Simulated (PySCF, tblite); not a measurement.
# CO₂: fragmentation of the cation

Aim: compute the fragmentation of the cation of CO₂ (`O=C=O`).

Computed with tblite 0.8.0 and PySCF 2.14.0 and routines of our own; the level stands in each step. Atoms count from 0.

**The experiment to reproduce.**

High-resolution infrared absorption of the gas in a long-path cell gives band centres for ¹²C¹⁶O₂ of 1932.477 ± 0.004 cm⁻¹ (3ν₂) and 2076.890 ± 0.003 cm⁻¹ (ν₁+ν₂), two levels mixed by Fermi resonance [2]. The second lies a few hundredths of a cm⁻¹ above the position calculated in the same paper from earlier constants [2], more than its quoted error but immaterial for electronic structure. In ¹³C¹⁶O₂ the ν₁+ν₂ band is at 2037.093 ± 0.006 cm⁻¹ [2]. Hot bands of ¹²C¹⁶O₂, which are differences between excited levels, lie at 2093.356 ± 0.004 and 2129.769 ± 0.005 cm⁻¹ [2].

Rotational constants of the excited ¹²C¹⁶O₂ levels, for the c and d components of the l-doublets, are 0.390723 and 0.391677 cm⁻¹ (3ν₂) and 0.390377 and 0.391311 cm⁻¹ (ν₁+ν₂) [2]. The c component of ν₁+ν₂ in ¹³C¹⁶O₂ has 0.39004 cm⁻¹ [2], almost unchanged because carbon sits at the centre of mass. None of these is an equilibrium constant.

Coherent Raman spectra taken in a laminar methane/air diffusion flame show the ν₁/2ν₂ Fermi dyad at 1285 and 1388 cm⁻¹, with hot-band peaks at 1265 and 1409 cm⁻¹ [13]. Neither main peak is a pure symmetric stretch; the harmonic frequency falls between them.

Reference works give a C=O length of 1.162 Å from spectroscopy [9], an average dipole polarizability of 2.911 × 10⁻²⁴ cm³ [11] and a proton affinity of 540.5 kJ/mol [12]. For the gas they give a formation enthalpy of −94.1 kcal/mol at 298 K [4], a standard entropy of 213.6 J/(mol K) [14] and a room-temperature Cv of 6.86 cal/(mol K) [5].

Oxygen K-edge energies come from photoion yield, calibrated on X-ray emission of helium-like nitrogen, and carry ±0.04 eV. The main resonance is a barely resolved blend, fitted with O 1s→π* at 535.334 eV and a component tentatively assigned to 3sσ at 535.582 eV [3]. Rydberg peaks follow at 538.487 eV (3pπu) and 539.595 eV (3dπg) [8]. Between them, 538.720 eV is a blend of 3pσu and 3pπu, while 538.908 and 539.197 eV are both assigned to 4sσg with 3pσu [3], so these three test single transitions less sharply.

Complexation energies converted from infrared enthalpies in liquid argon are −19.8 ± 0.8 kJ/mol with trimethylamine, averaged over ¹²CO₂ and ¹³CO₂ [10], and −16.6 ± 0.8 kJ/mol with dimethyl ether, quoted from earlier work [10].

Two-photon photoelectron spectra from an X-ray laser put the double core-hole ionisation potentials at 1173.2 ± 1.6 eV (both holes in one O 1s shell) and 848.6 ± 1.6 eV (one each in O 1s and C 1s) [6]. Electron coincidence measurements place the former 3.75 ± 0.4 eV below its counterpart in CO [7].

The most doubtful value is the change of ¹³C shielding caused by helium at room temperature, 2.47 ± 0.21 ppm mL/mol after subtraction of an estimated bulk susceptibility term [1]. It stands well above the calculation in the same paper [1], by more than the errors given for the two.

Sources

[1] "Weak intermolecular interactions in gas-phase NMR" (2011, arXiv:1107.5261)
[2] "Absorption Bands of Carbon Dioxide From 5.3 to 4.6 Microns" (1963, doi:10.6028/jres.067A.020)
[3] "A new benchmark of soft X-ray transition energies of Ne, CO2, and SF6: paving a pathway towards ppm accuracy" (2022, doi:10.1140/epjd/s10053-022-00355-0)
[4] a printed reference work, on thermochemistry and bonding of p-block element oxides
[5] a printed reference work, on kinetic theory and specific heats of gases
[6] "Experimental Verification of the Chemical Sensitivity of Two-Site Double Core-Hole States Formed by an X-ray FEL" (2012, arXiv:1205.0423)
[7] "Specific chemical bond relaxation unravelled by analysis of shake-up satellites in the oxygen single site double core hole spectrum of CO$_2$" (2021, arXiv:2105.13918)
[8] "A new benchmark of soft X-ray transition energies of Ne, CO$_2$, and SF$_6$: paving a pathway towards ppm accuracy" (2022, arXiv:2203.03725)
[9] a printed reference work, on spectroscopic constants of small gas molecules
[10] "A Combined Experimental/Quantum-Chemical Study of Tetrel, Pnictogen, and Chalcogen Bonds of Linear Triatomic Molecules" (2021, doi:10.3390/molecules26226767)
[11] a printed reference work, on average electric dipole polarizabilities of molecules
[12] a printed reference work, on gas-phase proton affinities of small molecules
[13] "The ro-vibrational $\nu_2$ mode spectrum of methane investigated by ultrabroadband coherent Raman spectroscopy" (2023, arXiv:2307.12740)
[14] a printed reference work, on thermochemical and physical properties of inorganic compounds

Compared below:

A printed reference work, monograph reports, for the gas of CO2: ionisation energy 13.8 eV (vertical).

How close the calculation comes is told below.

## 1. The starting structure

3 atoms, charge 0, multiplicity 1; geometry from: start built from the parent or by distance geometry.

## 2. Relaxing the molecule with GFN2-xTB

The job: settings as JSON, then the geometry in Å.

```
{"job": {"kind": "relax", "xc": "GFN2-xTB", "basis": "xTB"}, "charge": 0, "multiplicity": 1}
O     -1.233600     0.164200    -0.005300
C     -0.008300     0.112700    -0.023000
O      1.264900     0.028500     0.003200
```

Run with:

```sh
$ OMP_NUM_THREADS=1 python redox_run.py task.json out
```

The driver reads the jobs from task.json and runs them one after another.

Output:

```text
step      E/eV     max force
  0    -279.38740   10.001
  1    -280.37934    6.484
  2    -280.01268   15.257
  3    -280.40733    3.535
  4    -280.47841    3.049
  5    -280.50669    0.216
  6    -280.50711    0.063
  7    -280.50720    0.040
  8    -280.50727    0.026
  9    -280.50727    0.007
```

The steps of the relaxation: (the energy doesn't fall at every step)

| step | energy from step 0 (eV) | largest force (eV/Å) |
| --- | --- | --- |
| 0 | 0.0000 | 10.0009 |
| 1 | -0.9919 | 6.4837 |
| 2 | -0.6253 | 15.2571 |
| 3 | -1.0199 | 3.5345 |
| 4 | -1.0910 | 3.0488 |
| 5 | -1.1193 | 0.2158 |
| 6 | -1.1197 | 0.0628 |
| 7 | -1.1198 | 0.0397 |
| 8 | -1.1199 | 0.0262 |
| 9 | -1.1199 | 0.0070 |

Distances of close pairs at the start and the end, largest changes first:

| bond | before (Å) | after (Å) | change (Å) |
| --- | --- | --- | --- |
| C1–O2 | 1.276 | 1.144 | -0.133 |
| O0–C1 | 1.227 | 1.144 | -0.083 |

The end geometry stands in the next job.

## 3. Vibrational analysis with GFN2-xTB

The job: settings as JSON, then the geometry in Å.

```
{"job": {"kind": "ir", "xc": "GFN2-xTB", "basis": "xTB"}, "charge": 0, "multiplicity": 1}
O     -1.134265     0.163741    -0.012148
C      0.007662     0.101776    -0.008368
O      1.149565     0.039813    -0.004591
```

Output:

```text
mode    cm-1     km/mol
  1     600.6     68.74
  2     600.6     68.74
  3    1425.3      0.00
  4    2594.8   1047.41
ZPE 31.230  H(298)-E 40.762  G(298)-E -23.141 kJ/mol  S 214.33 J/(mol K)
```

Which atoms move in the most intense modes:

| cm⁻¹ | km/mol | atoms |
| --- | --- | --- |
| 601 | 68.7 | C1 73 %, O2 14 %, O0 14 % |
| 601 | 68.7 | C1 73 %, O2 14 %, O0 14 % |
| 2595 | 1047.4 | C1 73 %, O2 14 %, O0 14 % |

## 4. Relaxing the molecule at PBE0-D3(BJ)/def2-SVP

The job: settings as JSON, then the geometry in Å.

```
{"job": {"xc": "PBE0", "basis": "def2-SVP", "d3": "d3bj", "grid": 1, "kind": "geom"}, "charge": 0, "multiplicity": 1}
O     -1.134265     0.163741    -0.012148
C      0.007662     0.101776    -0.008368
O      1.149565     0.039813    -0.004591
```

Output:

```text
step   0  E = -188.24312136  max force = 0.037766
step   1  E = -188.24422032  max force = 0.001420
step   2  E = -188.24422195  max force = 0.000092
optimisation converged
```

It took 0.63 s on 1 thread of AMD EPYC 9R45, shared host.

Along the way:

| step | energy from step 0 (eV) | largest force component (eV/Å) |
| --- | --- | --- |
| 0 | 0.0000 | 1.9420 |
| 1 | -0.0299 | 0.0730 |
| 2 | -0.0299 | 0.0047 |

Close pairs (by a distance rule), those that changed most:

| bond | before (Å) | after (Å) | change (Å) |
| --- | --- | --- | --- |
| C1–O2 | 1.144 | 1.159 | +0.016 |
| O0–C1 | 1.144 | 1.159 | +0.016 |

The next job starts from the end point, and lists it.

| at the end point | value |
| --- | --- |
| point group (found at 0.08 Å tolerance) | Dinfh |
| rotational constants (GHz, main isotopes) | 11.755, 11.755 |
| dipole moment (D) | 0.00 |

## 5. Harmonic vibrations (CO₂): PBE0-D3(BJ)/def2-SVP

The job: settings as JSON, then the geometry in Å.

```
{"job": {"xc": "PBE0", "basis": "def2-SVP", "d3": "d3bj", "grid": 2, "kind": "hessian"}, "charge": 0, "multiplicity": 1}
O     -1.150141     0.163743    -0.012205
C      0.007499     0.102015    -0.008349
O      1.165122     0.040287    -0.004493
```

Output:

```text
coarse grid: 3264 points
cycle   1  E = -188.0722581558  dE =  6.158e-01  |g| = 8.449e-01  |ddm| = 2.255e+00
cycle   2  E = -187.8418390360  dE =  2.304e-01  |g| = 1.423e+00  |ddm| = 1.320e+00
cycle   3  E = -188.2050535940  dE = -3.632e-01  |g| = 2.158e-02  |ddm| = 8.550e-01
cycle   4  E = -188.2051453860  dE = -9.179e-05  |g| = 8.507e-03  |ddm| = 2.846e-02
cycle   5  E = -188.2051611070  dE = -1.572e-05  |g| = 1.625e-03  |ddm| = 8.730e-03
cycle   6  E = -188.2051615158  dE = -4.088e-07  |g| = 2.740e-04  |ddm| = 8.690e-04
final grid: 33624 points
cycle   7  E = -188.2442126137  dE =  5.876e-06  |g| = 1.065e-02  |ddm| = 1.439e-02
cycle   8  E = -188.2441792395  dE =  3.337e-05  |g| = 1.738e-02  |ddm| = 1.565e-02
cycle   9  E = -188.2442324854  dE = -5.325e-05  |g| = 4.443e-04  |ddm| = 9.909e-03
cycle  10  E = -188.2442325141  dE = -2.861e-08  |g| = 2.585e-04  |ddm| = 4.425e-04
cycle  11  E = -188.2442325269  dE = -1.280e-08  |g| = 2.997e-05  |ddm| = 1.683e-04
cycle  12  E = -188.2442325270  dE = -1.748e-10  |g| = 9.844e-07  |ddm| = 2.012e-05
cycle  13  E = -188.2442325270  dE = -1.052e-12  |g| = 6.627e-08  |ddm| = 1.149e-06
converged SCF energy = -188.2442325270

mode    cm-1
  1     667.3
  2     667.3
  3    1414.7
  4    2517.5
ZPE 31.503  H(298)-E 40.862  G(298)-E -22.856 kJ/mol  S 213.71 J/(mol K)
```

Wall time 2.2 s (1 thread of AMD EPYC 9R45, shared host).

Zero-point energy 31.50 kJ/mol (xTB gave 31.23).

## 6. Geometry optimisation with GFN2-xTB

This step treats CO2+ (doublet), labelled `O=C=[O+]` (the label fixes atoms and charge, not where charge and spin sit).

The job: settings as JSON, then the geometry in Å.

```
{"job": {"kind": "relax", "xc": "GFN2-xTB", "basis": "xTB"}, "charge": 1, "multiplicity": 2}
O     -1.133900     0.157600    -0.017500
C     -0.003200     0.110700    -0.031400
O      1.182600     0.032700    -0.001300
```

Output:

```text
step      E/eV     max force
  0    -260.96415    3.600
  1    -260.86007    6.909
  2    -261.02330    0.550
  3    -261.02532    0.255
  4    -261.02606    0.138
  5    -261.02646    0.120
  6    -261.02671    0.034
  7    -261.02672    0.006
```

Step by step: (the energy doesn't fall at every step)

| step | energy from step 0 (eV) | largest force (eV/Å) |
| --- | --- | --- |
| 0 | 0.0000 | 3.6005 |
| 1 | 0.1041 | 6.9094 |
| 2 | -0.0591 | 0.5500 |
| 3 | -0.0612 | 0.2550 |
| 4 | -0.0619 | 0.1379 |
| 5 | -0.0623 | 0.1203 |
| 6 | -0.0626 | 0.0340 |
| 7 | -0.0626 | 0.0060 |

Close pairs (by a distance rule), those that changed most:

| bond | before (Å) | after (Å) | change (Å) |
| --- | --- | --- | --- |
| C1–O2 | 1.189 | 1.151 | -0.037 |
| O0–C1 | 1.132 | 1.151 | +0.020 |

The final coordinates are the input of the step that follows.

## 7. Harmonic vibrations with GFN2-xTB

The job: settings as JSON, then the geometry in Å.

```
{"job": {"kind": "ir", "xc": "GFN2-xTB", "basis": "xTB"}, "charge": 1, "multiplicity": 2}
O     -1.134616     0.162198    -0.024528
C      0.015171     0.100311    -0.016702
O      1.164887     0.038460    -0.008924
```

Output:

```text
mode    cm-1     km/mol
  1     544.7     43.89
  2     544.7     43.94
  3    1386.6      0.00
  4    2059.8     62.35
ZPE 27.130  H(298)-E 36.842  G(298)-E -30.803 kJ/mol  S 226.88 J/(mol K)
```

The strongest bands and the atoms that carry them (share of the mass-weighted mode):

| cm⁻¹ | km/mol | atoms |
| --- | --- | --- |
| 545 | 43.9 | C1 73 %, O2 14 %, O0 14 % |
| 545 | 43.9 | C1 73 %, O2 14 %, O0 14 % |
| 2060 | 62.4 | C1 73 %, O2 14 %, O0 14 % |

## 8. Optimising the geometry at PBE0-D3(BJ)/def2-SVP

This step treats CO2+ (doublet), labelled `O=C=[O+]` (the label fixes atoms and charge, not where charge and spin sit).

The job: settings as JSON, then the geometry in Å.

```
{"job": {"xc": "PBE0", "basis": "def2-SVP", "d3": "d3bj", "grid": 1, "kind": "geom"}, "charge": 1, "multiplicity": 2}
O     -1.134616     0.162198    -0.024528
C      0.015171     0.100311    -0.016702
O      1.164887     0.038460    -0.008924
```

Output:

```text
step   0  E = -187.73763915  max force = 0.041740
step   1  E = -187.73909138  max force = 0.000454
step   2  E = -187.73909154  max force = 0.000029
optimisation converged
```

Wall time 0.77 s (1 thread of AMD EPYC 9R45, shared host).

Relaxation path:

| step | energy from step 0 (eV) | largest force component (eV/Å) |
| --- | --- | --- |
| 0 | 0.0000 | 2.1464 |
| 1 | -0.0395 | 0.0233 |
| 2 | -0.0395 | 0.0015 |

Distances of close pairs at the start and the end, largest changes first:

| bond | before (Å) | after (Å) | change (Å) |
| --- | --- | --- | --- |
| C1–O2 | 1.151 | 1.170 | +0.019 |
| O0–C1 | 1.151 | 1.170 | +0.019 |

The final coordinates are the input of the step that follows.

| at the end point | value |
| --- | --- |
| point group (found at 0.08 Å tolerance) | Dinfh |
| rotational constants (GHz, main isotopes) | 11.536, 11.536 |
| ⟨S²⟩ | 0.788 |

## 9. Harmonic vibrations (CO2+ (doublet), O=C=[O+]): PBE0-D3(BJ)/def2-SVP

The job: settings as JSON, then the geometry in Å.

```
{"job": {"xc": "PBE0", "basis": "def2-SVP", "d3": "d3bj", "grid": 2, "kind": "hessian"}, "charge": 1, "multiplicity": 2}
O     -1.153388     0.163063    -0.024647
C      0.015145     0.100317    -0.016766
O      1.183661     0.037579    -0.008886
```

Output:

```text
coarse grid: 3264 points
cycle   1  E = -187.6004334152  dE =  1.045e+00  |g| = 4.466e-01  |ddm| = 1.627e+00
cycle   2  E = -187.5030686661  dE =  9.736e-02  |g| = 7.184e-01  |ddm| = 8.304e-01
cycle   3  E = -187.6973007398  dE = -1.942e-01  |g| = 6.867e-02  |ddm| = 4.900e-01
cycle   4  E = -187.6994105980  dE = -2.110e-03  |g| = 1.462e-02  |ddm| = 5.587e-02
cycle   5  E = -187.6997424820  dE = -3.319e-04  |g| = 3.965e-03  |ddm| = 2.577e-02
cycle   6  E = -187.6997776788  dE = -3.520e-05  |g| = 1.279e-03  |ddm| = 1.085e-02
cycle   7  E = -187.6997772694  dE =  4.093e-07  |g| = 2.013e-03  |ddm| = 2.139e-03
final grid: 33624 points
cycle   8  E = -187.7390744193  dE =  1.181e-05  |g| = 8.307e-03  |ddm| = 1.067e-02
cycle   9  E = -187.7389780747  dE =  9.634e-05  |g| = 1.757e-02  |ddm| = 1.493e-02
cycle  10  E = -187.7390979267  dE = -1.199e-04  |g| = 2.874e-03  |ddm| = 1.086e-02
cycle  11  E = -187.7391012068  dE = -3.280e-06  |g| = 1.991e-04  |ddm| = 1.723e-03
cycle  12  E = -187.7391012402  dE = -3.339e-08  |g| = 8.134e-05  |ddm| = 2.353e-04
cycle  13  E = -187.7391012524  dE = -1.222e-08  |g| = 9.158e-06  |ddm| = 2.032e-04
cycle  14  E = -187.7391012526  dE = -1.633e-10  |g| = 7.793e-07  |ddm| = 2.549e-05
cycle  15  E = -187.7391012526  dE = -8.242e-13  |g| = 2.847e-07  |ddm| = 1.754e-06
converged SCF energy = -187.7391012526

mode    cm-1
  1     467.3
  2     571.4
  3    1349.1
  4    1488.1
ZPE 23.183  H(298)-E 33.015  G(298)-E -34.898 kJ/mol  S 227.78 J/(mol K)
```

Wall time 4 s (1 thread of AMD EPYC 9R45, shared host); peak memory 0.57 GiB.

Zero-point energy 23.18 kJ/mol (xTB gave 27.13).

## 10. Single point (CO2): PBE0-D3(BJ)/def2-TZVP

Geometry: PBE0-D3(BJ)/def2-SVP.

The job: settings as JSON, then the geometry in Å.

```
{"job": {"kind": "sp", "xc": "PBE0", "basis": "def2-TZVP", "d3": "d3bj", "grid": 2}, "charge": 0, "multiplicity": 1}
O     -1.150141     0.163743    -0.012205
C      0.007499     0.102015    -0.008349
O      1.165122     0.040287    -0.004493
```

Output:

```text
coarse grid: 3264 points
cycle   1  E = -188.3419219013  dE =  6.361e-01  |g| = 8.419e-01  |ddm| = 1.831e+00
cycle   2  E = -188.1055173981  dE =  2.364e-01  |g| = 1.466e+00  |ddm| = 9.225e-01
cycle   3  E = -188.4667607964  dE = -3.612e-01  |g| = 2.824e-02  |ddm| = 5.735e-01
cycle   4  E = -188.4668718434  dE = -1.110e-04  |g| = 1.162e-02  |ddm| = 2.356e-02
cycle   5  E = -188.4668979313  dE = -2.609e-05  |g| = 1.764e-03  |ddm| = 7.291e-03
cycle   6  E = -188.4668983742  dE = -4.429e-07  |g| = 2.399e-04  |ddm| = 9.766e-04
final grid: 33624 points
cycle   7  E = -188.4672746732  dE = -4.990e-06  |g| = 1.031e-02  |ddm| = 2.151e-02
cycle   8  E = -188.4672438350  dE =  3.084e-05  |g| = 1.708e-02  |ddm| = 1.008e-02
cycle   9  E = -188.4672914273  dE = -4.759e-05  |g| = 4.256e-04  |ddm| = 6.531e-03
cycle  10  E = -188.4672914518  dE = -2.452e-08  |g| = 2.433e-04  |ddm| = 3.037e-04
cycle  11  E = -188.4672914607  dE = -8.916e-09  |g| = 9.928e-05  |ddm| = 1.387e-04
converged SCF energy = -188.4672914607
```

Wall time 0.38 s (1 thread of AMD EPYC 9R45, shared host).

## 11. Single point (CO2+ (doublet)): PBE0-D3(BJ)/def2-TZVP

Geometry: PBE0-D3(BJ)/def2-SVP, that of another charge or spin state.

The job: settings as JSON, then the geometry in Å.

```
{"job": {"kind": "sp", "xc": "PBE0", "basis": "def2-TZVP", "d3": "d3bj", "grid": 2}, "charge": 1, "multiplicity": 2}
O     -1.150141     0.163743    -0.012205
C      0.007499     0.102015    -0.008349
O      1.165122     0.040287    -0.004493
```

Output:

```text
final grid: 33624 points
cycle   1  E = -187.9175071142  dE = -1.113e-02  |g| = 3.802e-01  |ddm| = 3.485e-01
cycle   2  E = -187.8637315835  dE =  5.378e-02  |g| = 5.458e-01  |ddm| = 3.596e-01
cycle   3  E = -187.9610689472  dE = -9.734e-02  |g| = 5.532e-02  |ddm| = 2.345e-01
cycle   4  E = -187.9623754696  dE = -1.307e-03  |g| = 7.002e-03  |ddm| = 3.151e-02
cycle   5  E = -187.9624543578  dE = -7.889e-05  |g| = 2.622e-03  |ddm| = 9.542e-03
cycle   6  E = -187.9624570545  dE = -2.697e-06  |g| = 4.136e-03  |ddm| = 4.132e-03
cycle   7  E = -187.9624640025  dE = -6.948e-06  |g| = 4.124e-04  |ddm| = 1.956e-03
cycle   8  E = -187.9624641381  dE = -1.356e-07  |g| = 8.029e-05  |ddm| = 3.960e-04
cycle   9  E = -187.9624641485  dE = -1.041e-08  |g| = 1.894e-05  |ddm| = 1.322e-04
cycle  10  E = -187.9624641489  dE = -3.350e-10  |g| = 2.098e-06  |ddm| = 2.172e-05
converged SCF energy = -187.9624641489
```

Run time: 0.74 s. Hardware: 1 thread of AMD EPYC 9R45, shared host.

## 12. Single point (CO2): PBE0-D3(BJ)/def2-TZVP

Geometry: PBE0-D3(BJ)/def2-SVP, that of another charge or spin state.

The job: settings as JSON, then the geometry in Å.

```
{"job": {"kind": "sp", "xc": "PBE0", "basis": "def2-TZVP", "d3": "d3bj", "grid": 2}, "charge": 0, "multiplicity": 1}
O     -1.153388     0.163063    -0.024647
C      0.015145     0.100317    -0.016766
O      1.183661     0.037579    -0.008886
```

Output:

```text
coarse grid: 3264 points
cycle   1  E = -188.3369889921  dE =  5.979e-01  |g| = 8.516e-01  |ddm| = 1.812e+00
cycle   2  E = -188.0737834610  dE =  2.632e-01  |g| = 1.522e+00  |ddm| = 9.516e-01
cycle   3  E = -188.4662795864  dE = -3.925e-01  |g| = 2.883e-02  |ddm| = 5.968e-01
cycle   4  E = -188.4663924534  dE = -1.129e-04  |g| = 1.146e-02  |ddm| = 2.354e-02
cycle   5  E = -188.4664179636  dE = -2.551e-05  |g| = 1.921e-03  |ddm| = 7.226e-03
cycle   6  E = -188.4664184953  dE = -5.318e-07  |g| = 2.711e-04  |ddm| = 1.039e-03
final grid: 33624 points
cycle   7  E = -188.4665645102  dE = -3.790e-06  |g| = 1.035e-02  |ddm| = 2.021e-02
cycle   8  E = -188.4665310031  dE =  3.351e-05  |g| = 1.751e-02  |ddm| = 1.029e-02
cycle   9  E = -188.4665814634  dE = -5.046e-05  |g| = 4.458e-04  |ddm| = 6.724e-03
cycle  10  E = -188.4665814874  dE = -2.399e-08  |g| = 2.850e-04  |ddm| = 3.176e-04
cycle  11  E = -188.4665815006  dE = -1.327e-08  |g| = 8.969e-05  |ddm| = 1.524e-04
cycle  12  E = -188.4665815021  dE = -1.480e-09  |g| = 1.868e-06  |ddm| = 4.188e-05
converged SCF energy = -188.4665815021
```

It took 0.39 s on 1 thread of AMD EPYC 9R45, shared host.

## 13. Single point (CO₂+ (doublet), O=C=[O+]): PBE0-D3(BJ)/def2-TZVP

Geometry: PBE0-D3(BJ)/def2-SVP.

The job: settings as JSON, then the geometry in Å.

```
{"job": {"kind": "sp", "xc": "PBE0", "basis": "def2-TZVP", "d3": "d3bj", "grid": 2}, "charge": 1, "multiplicity": 2}
O     -1.153388     0.163063    -0.024647
C      0.015145     0.100317    -0.016766
O      1.183661     0.037579    -0.008886
```

Output:

```text
final grid: 33624 points
cycle   1  E = -187.9158146841  dE = -9.274e-03  |g| = 3.873e-01  |ddm| = 3.490e-01
cycle   2  E = -187.8536175288  dE =  6.220e-02  |g| = 5.714e-01  |ddm| = 3.725e-01
cycle   3  E = -187.9612857149  dE = -1.077e-01  |g| = 5.688e-02  |ddm| = 2.458e-01
cycle   4  E = -187.9626860709  dE = -1.400e-03  |g| = 7.349e-03  |ddm| = 3.262e-02
cycle   5  E = -187.9627750957  dE = -8.902e-05  |g| = 2.425e-03  |ddm| = 1.005e-02
cycle   6  E = -187.9627848911  dE = -9.795e-06  |g| = 1.669e-03  |ddm| = 4.482e-03
cycle   7  E = -187.9627857781  dE = -8.870e-07  |g| = 9.171e-04  |ddm| = 1.082e-03
cycle   8  E = -187.9627861758  dE = -3.977e-07  |g| = 9.374e-05  |ddm| = 5.212e-04
cycle   9  E = -187.9627861898  dE = -1.397e-08  |g| = 2.180e-05  |ddm| = 1.537e-04
cycle  10  E = -187.9627861903  dE = -4.640e-10  |g| = 2.420e-06  |ddm| = 2.601e-05
converged SCF energy = -187.9627861903
```

It took 0.74 s on 1 thread of AMD EPYC 9R45, shared host.

## 14. Fragmentation of the cation: PBE0-D3(BJ)/def2-TZVP

This step combines the energies above: geometries from PBE0-D3(BJ)/def2-SVP, zero-point and thermal terms from PBE0-D3(BJ)/def2-SVP.

The job: settings as JSON, then the geometry in Å.

```
{"job": {"kind": "ms", "cap": 5, "geom": {"xc": "PBE0", "basis": "def2-SVP", "d3": "d3bj", "grid": 1}, "hess": 1, "level": {"xc": "PBE0", "basis": "def2-TZVP", "d3": "d3bj"}}, "charge": 0, "multiplicity": 1}
O     -1.150141     0.163743    -0.012205
C      0.007499     0.102015    -0.008349
O      1.165122     0.040287    -0.004493
```

Output:

```text
fragmentation thresholds of the radical cation, PBE0-D3(BJ)/def2-TZVP // PBE0-D3(BJ)/def2-SVP
```

Run time: 10 s. Hardware: 1 thread of AMD EPYC 9R45, shared host.

In short:

| quantity | value |
| --- | --- |
| vertical ionisation | 13.74 eV |
| adiabatic ionisation | 13.64 eV |

No fragmentation channel was computed in this job.

(Part 1 of 2 ends here.)
